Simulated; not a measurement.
# SiC (P6_3mc): from the first guess to the electronic structure, part 2 of 4

Task: find the zero-pressure cell of SiC (P6_3mc) and describe its electrons.

DFT r²SCAN, scalar-relativistic, plane waves, PAW (the target; the first runs use scalar-relativistic PBE). Earlier steps stand in the parts before.

## 3. First run at r²SCAN

File input.yaml:

```yaml
crystal:
  lattice:
    - [3.0913649224, 0.0, 0.0]
    - [-1.5456824612, 2.6772005552, 0.0]
    - [0.0, 0.0, 5.0733804442]
  atoms:
    - { symbol: Si, position: [0.3333333333, 0.6666666667, 0.0045711878] }
    - { symbol: Si, position: [0.6666666667, 0.3333333333, 0.5045711878] }
    - { symbol: C, position: [0.3333333333, 0.6666666667, 0.3804288122] }
    - { symbol: C, position: [0.6666666667, 0.3333333333, 0.8804288122] }
basis:
  ecutwfc: 500
  ecutrho_ratio: 4
kpoints:
  mp_grid: { grid: [8, 8, 6] }
hamiltonian:
  xc: r2scan
scf:
  occupations: { method: gaussian, width: 0.05 }
output:
  forces: true
  stress: true
  eigenvalues: true
relax:
  f_tol: 0.02
  max_steps: 40
  cell: { stress_tol: 0.2, fix: [volume] }
```

Command:

```sh
$ dft run input.yaml --threads 4 --pin off --max-ram 7168MiB --backend cpu --events-out ev --progress --plain --runs-dir out
```

What it wrote:

```text
Warning: RAYON_NUM_THREADS=4 ignored (pool sized by the plan → 4); use --threads N
Engine: dft, aarch64-unknown-linux-gnu
Pseudopotentials: kind: paw
Pseudopotential: Si, paw, valence charge 4, recommended cutoff 500 eV (meta_gga), Si.paw
Pseudopotential: C, paw, valence charge 4, recommended cutoff 500 eV (meta_gga), C.paw
Functional definition: r2SCAN
  parameter k0 = 0.174
  parameter k1 = 0.065
  parameter a1 = 4.9479
  exchange = r2scan_x(k0 = k0, k1 = k1, a1 = a1)
  correlation = r2scan_c
Crystal: 4 atoms, lattice volume = 41.988 Å³
Basis set: ecut = 500 eV, 1099 PW (Γ), exchange–correlation on 96×96×160 points (64 copies of the dense FFT grid, shifted against one another)
Bands: 12, of which v1, the nominal top of the filled ones, is band 8 counted from 1 (7 counted from 0)
Symmetry: 12 space group operations
Space group: P63mc (ITA 186), of the structure as read, at distance tolerance 3.5e-5 Å
k-points: 40 of 384 (time reversal used)
Non-local potential: Si, projectors of the file, l = 0: 2, l = 1: 2, l = 2: 2
Non-local potential: C, projectors of the file, l = 0: 2, l = 1: 2, l = 2: 1
PAW form: soft (Blöchl's): semilocal exchange-correlation on the pseudo side does not see the compensation charge
PAW frozen core: Si, regenerated for the run's functional (the file was generated under x = pbe(κ = 0.804, μ = 0.2195149727645171), c = pbe(β = 0.06672455060314922))
PAW frozen core: C, regenerated for the run's functional (the file was generated under x = pbe(κ = 0.804, μ = 0.2195149727645171), c = pbe(β = 0.06672455060314922))
PAW one-centre angular grid: Si, 302 points (default); XC on 160 Gauss nodes
PAW one-centre angular grid: C, 302 points (default); XC on 239 of its mesh's 2573 points in the sphere
Initial density: superposition of atomic densities (neutral atoms: chi_scale 0, normalization atom), corrected by the library's trained network
Initial wavefunctions: pseudopotential atomic-orbital guess
Functional: x = r2scan, c = r2scan; τ floored in thin density (d = 2e-4 eV/Å³)
SCF iter   1: F=—  HF=-1782.557391 eV  |F-HF|=—  |Δ(HF+E_count)|=         —  Δρ=5.84e-3  dr2=9.12e-3  dr2_τ=3.73e-1  ethr=1.77e-3  ⟨swp⟩=5.3  Hψ=3195  notcnv=0
preconditioner: auto → none  [insulator: Δε(μ)=2.900 eV  Ē_g=12.646 eV  σ=0.050 eV  W_gap=1.00  n_scr=2 (ndim 8)  ℏωp=22.9 eV  f_vac=0.000  D(μ)=0.00/eV (n_scr^D=0)  ε∞_Penn≈4.3]
SCF iter   2: F=—  HF=-1782.644011 eV  |F-HF|=—  |Δ(HF+E_count)|=   8.66e-2  Δρ=3.98e-3  dr2=3.58e-3  dr2_τ=6.42e-5  ethr=5.70e-5  ⟨swp⟩=2.0  Hψ=1281  notcnv=0
SCF iter   3: F=—  HF=-1782.643895 eV  |F-HF|=—  |Δ(HF+E_count)|=   1.16e-4  Δρ=1.27e-3  dr2=6.14e-4  dr2_τ=1.02e-5  ethr=2.24e-5  ⟨swp⟩=2.0  Hψ=922  notcnv=0
SCF iter   4: F=—  HF=-1782.643936 eV  |F-HF|=—  |Δ(HF+E_count)|=   4.05e-5  Δρ=2.08e-4  dr2=1.18e-5  dr2_τ=3.29e-6  ethr=3.84e-6  ⟨swp⟩=2.0  Hψ=767  notcnv=0
SCF iter   5: F=—  HF=-1782.643935 eV  |F-HF|=—  |Δ(HF+E_count)|=   1.32e-6  Δρ=6.62e-5  dr2=1.10e-6  dr2_τ=4.32e-8  ethr=7.35e-8  ⟨swp⟩=2.0  Hψ=773  notcnv=0
SCF iter   6: F=-1782.643935 eV  HF=-1782.643935 eV  |F-HF|=1.46e-8  |Δ(HF+E_count)|=   4.10e-7  Δρ=1.85e-5  dr2=9.05e-8  dr2_τ=1.15e-9  ethr=6.25e-10  ⟨swp⟩=3.0  Hψ=2018  notcnv=0
SCF 1 converged in 6 iterations: F = -1782.643935 eV  dr2 = 9.05e-8
relax step   1: F+E_penalty+E_count = -1782.64393502 eV  Δ(F+E_penalty+E_count) = +0.000e0 eV  max|allowed force component| = 1.639e-4 eV/Å  Δτ_max = 0.0000 Å  P = -3.401 GPa  Ω = 41.988 Å³  fix = [volume]  reactions: volume -3.401 GPa  (6 SCF iters, dr2 threshold 1.00e-7 eV, accepted)
Initial density: handed on by an earlier stage of this run
Initial wavefunctions: pseudopotential atomic-orbital guess (no wavefunctions were taken with the density)
iter 1 solved again at ethr=4.91e-8 eV; its pass at ethr=3.10e-3 eV (dr2=7.85e-6 eV) is discarded
SCF iter   1: F=—  HF=-1782.643934 eV  |F-HF|=—  |Δ(HF+E_count)|=         —  Δρ=1.87e-5  dr2=9.17e-8  dr2_τ=1.19e-9  ethr=4.91e-8  ⟨swp⟩=3.2  Hψ=4666  notcnv=0
preconditioner: auto → none  [insulator: Δε(μ)=2.929 eV  Ē_g=12.639 eV  σ=0.050 eV  W_gap=1.00  n_scr=2 (ndim 8)  ℏωp=22.9 eV  f_vac=0.000  D(μ)=0.00/eV (n_scr^D=0)  ε∞_Penn≈4.3]
SCF iter   2: F=—  HF=-1782.643935 eV  |F-HF|=—  |Δ(HF+E_count)|=   7.93e-7  Δρ=9.64e-6  dr2=1.68e-8  dr2_τ=1.11e-9  ethr=5.73e-10  ⟨swp⟩=2.4  Hψ=784  notcnv=0
SCF iter   3: F=—  HF=-1782.643935 eV  |F-HF|=—  |Δ(HF+E_count)|=   9.14e-9  Δρ=2.24e-6  dr2=2.04e-9  dr2_τ=3.13e-10  ethr=1.05e-10  ⟨swp⟩=2.0  Hψ=788  notcnv=0
SCF iter   4: F=-1782.643935 eV  HF=-1782.643935 eV  |F-HF|=1.02e-11  |Δ(HF+E_count)|=  9.57e-11  Δρ=2.98e-7  dr2=2.02e-11  dr2_τ=9.49e-13  ethr=4.00e-12  ⟨swp⟩=4.8  Hψ=1780  notcnv=0
SCF 2 converged in 4 iterations: F = -1782.643935 eV  dr2 = 2.02e-11
relax step   2: F+E_penalty+E_count = -1782.64393503 eV  Δ(F+E_penalty+E_count) = -1.148e-8 eV  max|allowed force component| = 1.653e-4 eV/Å  Δτ_max = 0.0000 Å  P = -3.401 GPa  Ω = 41.988 Å³  fix = [volume]  reactions: volume -3.401 GPa  stress off target by 1.19e-1 GPa on what of the cell is left free  SCF on the basis re-selected at this cell (its energy is not comparable with the rows above)  (4 SCF iters)
basis re-selected at this cell: Δ(F+E_penalty+E_count) = -1.148e-8 eV, ΔP = +0.000 GPa vs the last step (what re-selecting the basis moved, of the pressure what is left beyond the Pulay correction that the steps carried, after the strain that the cell walked since its last selection, with what the two solves' SCF thresholds leave and, on support functions, any second-order correction that the steps lacked; it is no measure of the basis error at this ecutwfc). This SCF's stress stands 1.19e-1 GPa from its target on what of the cell is left free (relax.cell.stress_tol is 2.00e-1 GPa) and its largest allowed force component is 1.65e-4 eV/Å (relax.f_tol is 2.00e-2 eV/Å): within both
SCF converged after 4 iterations
Free energy (F): -1782.643935 eV
Harris-Foulkes:  -1782.643935 eV  (|F-HF|=1.02e-11)
Internal energy: -1782.643935 eV  (E = F + TS)
E sigma→0 (E₀):  -1782.643935 eV
Fermi energy:    10.795215 eV
--- Per-component energies (eV) ---
  E_band       = 48.754200
  E_kinetic    = 270.525716
  E_local      = -210.766724  (includes V_loc(G=0)·N_el)
  E_nonlocal   = 100.279046
  E_hartree    = 66.149737
  E_xc         = -202.202677
  E_vxc        = -236.580819  (∫ρ·V_xc dr)
  E_paw        = -1240.426463  (= ΣΔE_a)
  E_vpaw       = -18.117060  (= ΣTr[D̂ρ^β])
  E_aug_tail   = 0.000017  (compensation charges beyond the density's cutoff)
  E_vtau       = 11.114531  (kinetic-family band-sum trace: ∫τ·v_τ [+ j·A + Jᵃ·Aᵃ] dr)
  E_ewald      = -566.000172
  E_core_change = -0.202413  (= ΣΔE_core)
  E_smearing   = -0.000000  (= −TS)
  E_closure    = -0.000000  (closes the sum)
  Σ components = -1782.643935   (vs F -1782.643935, Δ=0.00e0)
--- Forces (eV/Å), atoms counted from 1 ---
  atom   1  Si     0.00000000     0.00000000    -0.00016415
  atom   2  Si    -0.00000000     0.00000000    -0.00016415
  atom   3  C     -0.00000000    -0.00000000     0.00016638
  atom   4  C      0.00000000     0.00000000     0.00016638
  max |Σ_I F_I| component: 4.48e-6 eV/Å
--- Stress (GPa, compression-positive) ---
       -3.460227      -0.000000       0.000000
       -0.000000      -3.460227       0.000000
        0.000000       0.000000      -3.281081
  P = ⅓ Tr σ = -3.4005 GPa (-34.005 kbar)
--- Band table (eV; the first three rows and the last of 40) ---
  k-point 0: bands = ["-6.8986", "-3.3267", "0.4282", "7.9547", "7.9547", "9.2227", "9.3310", "9.3310", "14.5550", "15.9116", "16.4226", "16.4226"]
  k-point 1: bands = ["-6.7595", "-3.8457", "1.1757", "8.0339", "8.0339", "8.4562", "9.2233", "9.2233", "14.6846", "16.4697", "16.4697", "16.4946"]
  k-point 2: bands = ["-6.3469", "-4.7971", "2.7973", "6.7350", "8.2584", "8.2584", "8.9422", "8.9422", "15.0664", "16.4310", "16.6799", "16.6799"]
  k-point 39: bands = ["-2.2447", "-2.2447", "1.3160", "1.3160", "3.9843", "3.9843", "7.4652", "7.4652", "14.5528", "14.5528", "16.2223", "16.2223"]
--- Relaxed structure (1 steps of the walk, 1 accepted, 1 SCFs on fresh bases) ---
  F+E_penalty+E_count = -1782.64393503 eV   max|allowed force component| = 1.653e-4 eV/Å   (the final SCF, on the basis selected at the relaxed cell)
  cell:  # Å, volume = 41.9883 Å³
    - [3.0913649224193356, 0.0, 0.0]
    - [-1.5456824612096678, 2.677200555183255, 0.0]
    - [0.0, 0.0, 5.0733804442]
  atoms:
    - { symbol: Si, position: [0.3333333333333333, 0.6666666666666666, 0.0045711878] }
    - { symbol: Si, position: [0.6666666666666666, 0.3333333333333333, 0.5045711878] }
    - { symbol: C, position: [0.3333333333333333, 0.6666666666666666, 0.38042881219999997] }
    - { symbol: C, position: [0.6666666666666666, 0.3333333333333333, 0.8804288122] }
```

Run time: 2.5 s. Hardware: 4 threads of Arm Neoverse V2, shared host; peak memory 0.43 GiB.

The steps of the relaxation:

```csv
step,energy from step 1 (meV/atom),largest force component (eV/Å),pressure (GPa),volume (Å³/atom)
1,0.0,0.000,-3.40,10.497
2,0.0,0.000,-3.40,10.497
```

Step 1 is the start. Step 2 repeats the geometry before it on a plane-wave basis chosen anew for the final cell, which leaves the energy as it was. The run keeps the 12 symmetry operations that it found, so it can't reach a distortion that breaks them.

Read off: volume 10.497 Å³/atom, pressure -3.40 GPa, mesh gap 2.93 eV.

## 4. Next volume: 10.259 Å³/atom, shape and atoms relaxed

input.yaml: that of step 3 with these lines changed.

```diff
@@ -2,5 +2,5 @@
   lattice:
-    - [3.0913649224, 0.0, 0.0]
-    - [-1.5456824612, 2.6772005552, 0.0]
-    - [0.0, 0.0, 5.0733804442]
+    - [3.0678256428, 0.0, 0.0]
+    - [-1.5339128214, 2.6568149411, 0.0]
+    - [0.0, 0.0, 5.0347490552]
   atoms:
@@ -24,4 +24,4 @@
 relax:
-  f_tol: 0.02
+  f_tol: 0.01
   max_steps: 40
-  cell: { stress_tol: 0.2, fix: [volume] }
+  cell: { stress_tol: 0.1, fix: [volume] }
```

Command:

```sh
$ dft run input.yaml --threads 4 --pin off --max-ram 7168MiB --backend cpu --events-out ev --progress --plain --runs-dir out
```

What it wrote:

```text
Warning: RAYON_NUM_THREADS=4 ignored (pool sized by the plan → 4); use --threads N
[... 10 set-up lines as earlier in the session ...]
Crystal: 4 atoms, lattice volume = 41.036 Å³
Basis set: ecut = 500 eV, 1063 PW (Γ), exchange–correlation on 96×96×160 points (64 copies of the dense FFT grid, shifted against one another)
Bands: 12, of which v1, the nominal top of the filled ones, is band 8 counted from 1 (7 counted from 0)
[... 1 set-up line as earlier in the session ...]
Space group: P63mc (ITA 186), of the structure as read, at distance tolerance 3.4e-5 Å
k-points: 40 of 384 (time reversal used)
[... 10 set-up lines as earlier in the session ...]
SCF iter   1: F=—  HF=-1782.557760 eV  |F-HF|=—  |Δ(HF+E_count)|=         —  Δρ=5.88e-3  dr2=9.27e-3  dr2_τ=3.99e-1  ethr=1.77e-3  ⟨swp⟩=5.4  Hψ=3221  notcnv=0
preconditioner: auto → none  [insulator: Δε(μ)=2.874 eV  Ē_g=12.820 eV  σ=0.050 eV  W_gap=1.00  n_scr=2 (ndim 8)  ℏωp=23.2 eV  f_vac=0.000  D(μ)=0.00/eV (n_scr^D=0)  ε∞_Penn≈4.3]
SCF iter   2: F=—  HF=-1782.649160 eV  |F-HF|=—  |Δ(HF+E_count)|=   9.14e-2  Δρ=4.05e-3  dr2=3.60e-3  dr2_τ=6.72e-5  ethr=5.80e-5  ⟨swp⟩=2.0  Hψ=1280  notcnv=0
SCF iter   3: F=—  HF=-1782.649075 eV  |F-HF|=—  |Δ(HF+E_count)|=   8.54e-5  Δρ=1.18e-3  dr2=4.90e-4  dr2_τ=1.05e-5  ethr=2.25e-5  ⟨swp⟩=2.1  Hψ=899  notcnv=0
SCF iter   4: F=—  HF=-1782.649134 eV  |F-HF|=—  |Δ(HF+E_count)|=   5.96e-5  Δρ=1.56e-4  dr2=6.76e-6  dr2_τ=1.90e-6  ethr=3.06e-6  ⟨swp⟩=2.1  Hψ=779  notcnv=0
SCF iter   5: F=—  HF=-1782.649134 eV  |F-HF|=—  |Δ(HF+E_count)|=   4.12e-7  Δρ=5.92e-5  dr2=9.60e-7  dr2_τ=3.85e-8  ethr=4.22e-8  ⟨swp⟩=2.0  Hψ=787  notcnv=0
SCF iter   6: F=—  HF=-1782.649134 eV  |F-HF|=—  |Δ(HF+E_count)|=   2.88e-7  Δρ=1.95e-5  dr2=1.08e-7  dr2_τ=1.11e-9  ethr=6.00e-9  ⟨swp⟩=2.0  Hψ=800  notcnv=0
SCF iter   7: F=-1782.649134 eV  HF=-1782.649134 eV  |F-HF|=1.29e-10  |Δ(HF+E_count)|=   2.29e-8  Δρ=4.20e-6  dr2=5.50e-9  dr2_τ=4.97e-11  ethr=6.25e-10  ⟨swp⟩=4.0  Hψ=1576  notcnv=0
SCF 1 converged in 7 iterations: F = -1782.649134 eV  dr2 = 5.50e-9
relax step   1: F+E_penalty+E_count = -1782.64913400 eV  Δ(F+E_penalty+E_count) = +0.000e0 eV  max|allowed force component| = 3.651e-3 eV/Å  Δτ_max = 0.0000 Å  P = +1.748 GPa  Ω = 41.036 Å³  fix = [volume]  reactions: volume +1.748 GPa  (7 SCF iters, dr2 threshold 1.00e-7 eV, accepted)
[... 2 set-up lines as earlier in the session ...]
iter 1 solved again at ethr=4.12e-8 eV; its pass at ethr=3.10e-3 eV (dr2=6.60e-6 eV) is discarded
SCF iter   1: F=—  HF=-1782.649133 eV  |F-HF|=—  |Δ(HF+E_count)|=         —  Δρ=4.31e-6  dr2=5.56e-9  dr2_τ=5.18e-11  ethr=4.12e-8  ⟨swp⟩=3.4  Hψ=4737  notcnv=0
preconditioner: auto → none  [insulator: Δε(μ)=2.903 eV  Ē_g=12.813 eV  σ=0.050 eV  W_gap=1.00  n_scr=2 (ndim 8)  ℏωp=23.2 eV  f_vac=0.000  D(μ)=0.00/eV (n_scr^D=0)  ε∞_Penn≈4.3]
SCF iter   2: F=—  HF=-1782.649134 eV  |F-HF|=—  |Δ(HF+E_count)|=   8.82e-7  Δρ=2.08e-6  dr2=7.81e-10  dr2_τ=6.98e-11  ethr=3.47e-11  ⟨swp⟩=2.5  Hψ=833  notcnv=0
SCF iter   3: F=-1782.649134 eV  HF=-1782.649134 eV  |F-HF|=1.59e-11  |Δ(HF+E_count)|=  3.60e-10  Δρ=5.82e-7  dr2=9.34e-11  dr2_τ=1.28e-11  ethr=1.00e-12  ⟨swp⟩=5.8  Hψ=2291  notcnv=0
SCF 2 converged in 3 iterations: F = -1782.649134 eV  dr2 = 9.34e-11
relax step   2: F+E_penalty+E_count = -1782.64913400 eV  Δ(F+E_penalty+E_count) = -8.640e-10 eV  max|allowed force component| = 3.653e-3 eV/Å  Δτ_max = 0.0000 Å  P = +1.748 GPa  Ω = 41.036 Å³  fix = [volume]  reactions: volume +1.748 GPa  stress off target by 2.48e-2 GPa on what of the cell is left free  SCF on the basis re-selected at this cell (its energy is not comparable with the rows above)  (3 SCF iters)
basis re-selected at this cell: Δ(F+E_penalty+E_count) = -8.640e-10 eV, ΔP = -0.000 GPa vs the last step (what re-selecting the basis moved, of the pressure what is left beyond the Pulay correction that the steps carried, after the strain that the cell walked since its last selection, with what the two solves' SCF thresholds leave and, on support functions, any second-order correction that the steps lacked; it is no measure of the basis error at this ecutwfc). This SCF's stress stands 2.48e-2 GPa from its target on what of the cell is left free (relax.cell.stress_tol is 1.00e-1 GPa) and its largest allowed force component is 3.65e-3 eV/Å (relax.f_tol is 1.00e-2 eV/Å): within both
SCF converged after 3 iterations
Free energy (F): -1782.649134 eV
Harris-Foulkes:  -1782.649134 eV  (|F-HF|=1.59e-11)
Internal energy: -1782.649134 eV  (E = F + TS)
E sigma→0 (E₀):  -1782.649134 eV
Fermi energy:    11.071636 eV
--- Per-component energies (eV) ---
  E_band       = 52.383381
  E_kinetic    = 273.079722
  E_local      = -208.097616  (includes V_loc(G=0)·N_el)
  E_nonlocal   = 100.881833
  E_hartree    = 65.744498
  E_xc         = -203.071218
  E_vxc        = -237.772869  (∫ρ·V_xc dr)
  E_paw        = -1240.640891  (= ΣΔE_a)
  E_vpaw       = -18.352865  (= ΣTr[D̂ρ^β])
  E_aug_tail   = 0.000017  (compensation charges beyond the density's cutoff)
  E_vtau       = 11.156066  (kinetic-family band-sum trace: ∫τ·v_τ [+ j·A + Jᵃ·Aᵃ] dr)
  E_ewald      = -570.343065
  E_core_change = -0.202413  (= ΣΔE_core)
  E_smearing   = -0.000000  (= −TS)
  E_closure    = -0.000000  (closes the sum)
  Σ components = -1782.649134   (vs F -1782.649134, Δ=0.00e0)
--- Forces (eV/Å), atoms counted from 1 ---
  atom   1  Si     0.00000000     0.00000000     0.00365499
  atom   2  Si     0.00000000     0.00000000     0.00365499
  atom   3  C      0.00000000    -0.00000000    -0.00365140
  atom   4  C     -0.00000000    -0.00000000    -0.00365140
  max |Σ_I F_I| component: 7.18e-6 eV/Å
--- Stress (GPa, compression-positive) ---
        1.735404       0.000000       0.000000
        0.000000       1.735404       0.000000
        0.000000       0.000000       1.772549
  P = ⅓ Tr σ = 1.7478 GPa (17.478 kbar)
--- Band table (eV; the first three rows and the last of 40) ---
  k-point 0: bands = ["-6.7947", "-3.1372", "0.5866", "8.2334", "8.2334", "9.5115", "9.6207", "9.6207", "15.0513", "16.4594", "16.8587", "16.8587"]
  k-point 1: bands = ["-6.6531", "-3.6749", "1.3557", "8.3135", "8.3135", "8.7435", "9.5125", "9.5125", "15.1816", "16.9004", "16.9004", "17.0385"]
  k-point 2: bands = ["-6.2329", "-4.6513", "3.0111", "7.0073", "8.5402", "8.5402", "9.2297", "9.2297", "15.5650", "16.9365", "17.1028", "17.1028"]
  k-point 39: bands = ["-2.0352", "-2.0352", "1.5261", "1.5261", "4.1749", "4.1749", "7.7417", "7.7417", "14.9384", "14.9384", "16.5923", "16.5923"]
--- Relaxed structure (1 steps of the walk, 1 accepted, 1 SCFs on fresh bases) ---
  F+E_penalty+E_count = -1782.64913400 eV   max|allowed force component| = 3.653e-3 eV/Å   (the final SCF, on the basis selected at the relaxed cell)
  cell:  # Å, volume = 41.0365 Å³
    - [3.067825642831105, 0.0, 0.0]
    - [-1.5339128214155524, 2.6568149410730624, 0.0]
    - [0.0, 0.0, 5.0347490552]
  atoms:
    - { symbol: Si, position: [0.3333333333333333, 0.6666666666666666, 0.004571187799999999] }
    - { symbol: Si, position: [0.6666666666666666, 0.3333333333333333, 0.5045711878] }
    - { symbol: C, position: [0.3333333333333333, 0.6666666666666666, 0.38042881219999997] }
    - { symbol: C, position: [0.6666666666666666, 0.3333333333333333, 0.8804288121999999] }
```

It took 2.5 s on 4 threads of Arm Neoverse V2, shared host; peak memory 0.43 GiB.

Relaxation path:

```csv
step,energy from step 1 (meV/atom),largest force component (eV/Å),pressure (GPa),volume (Å³/atom)
1,0.0,0.004,1.75,10.259
2,0.0,0.004,1.75,10.259
```

Step 1 is the start. Step 2 repeats the geometry before it on a plane-wave basis chosen anew for the final cell, which leaves the energy as it was. The run keeps the 12 symmetry operations that it found, so it can't reach a distortion that breaks them.

Result: volume 10.259 Å³/atom, pressure 1.75 GPa, gap on the mesh 2.90 eV.

[end of part 2 of 4]
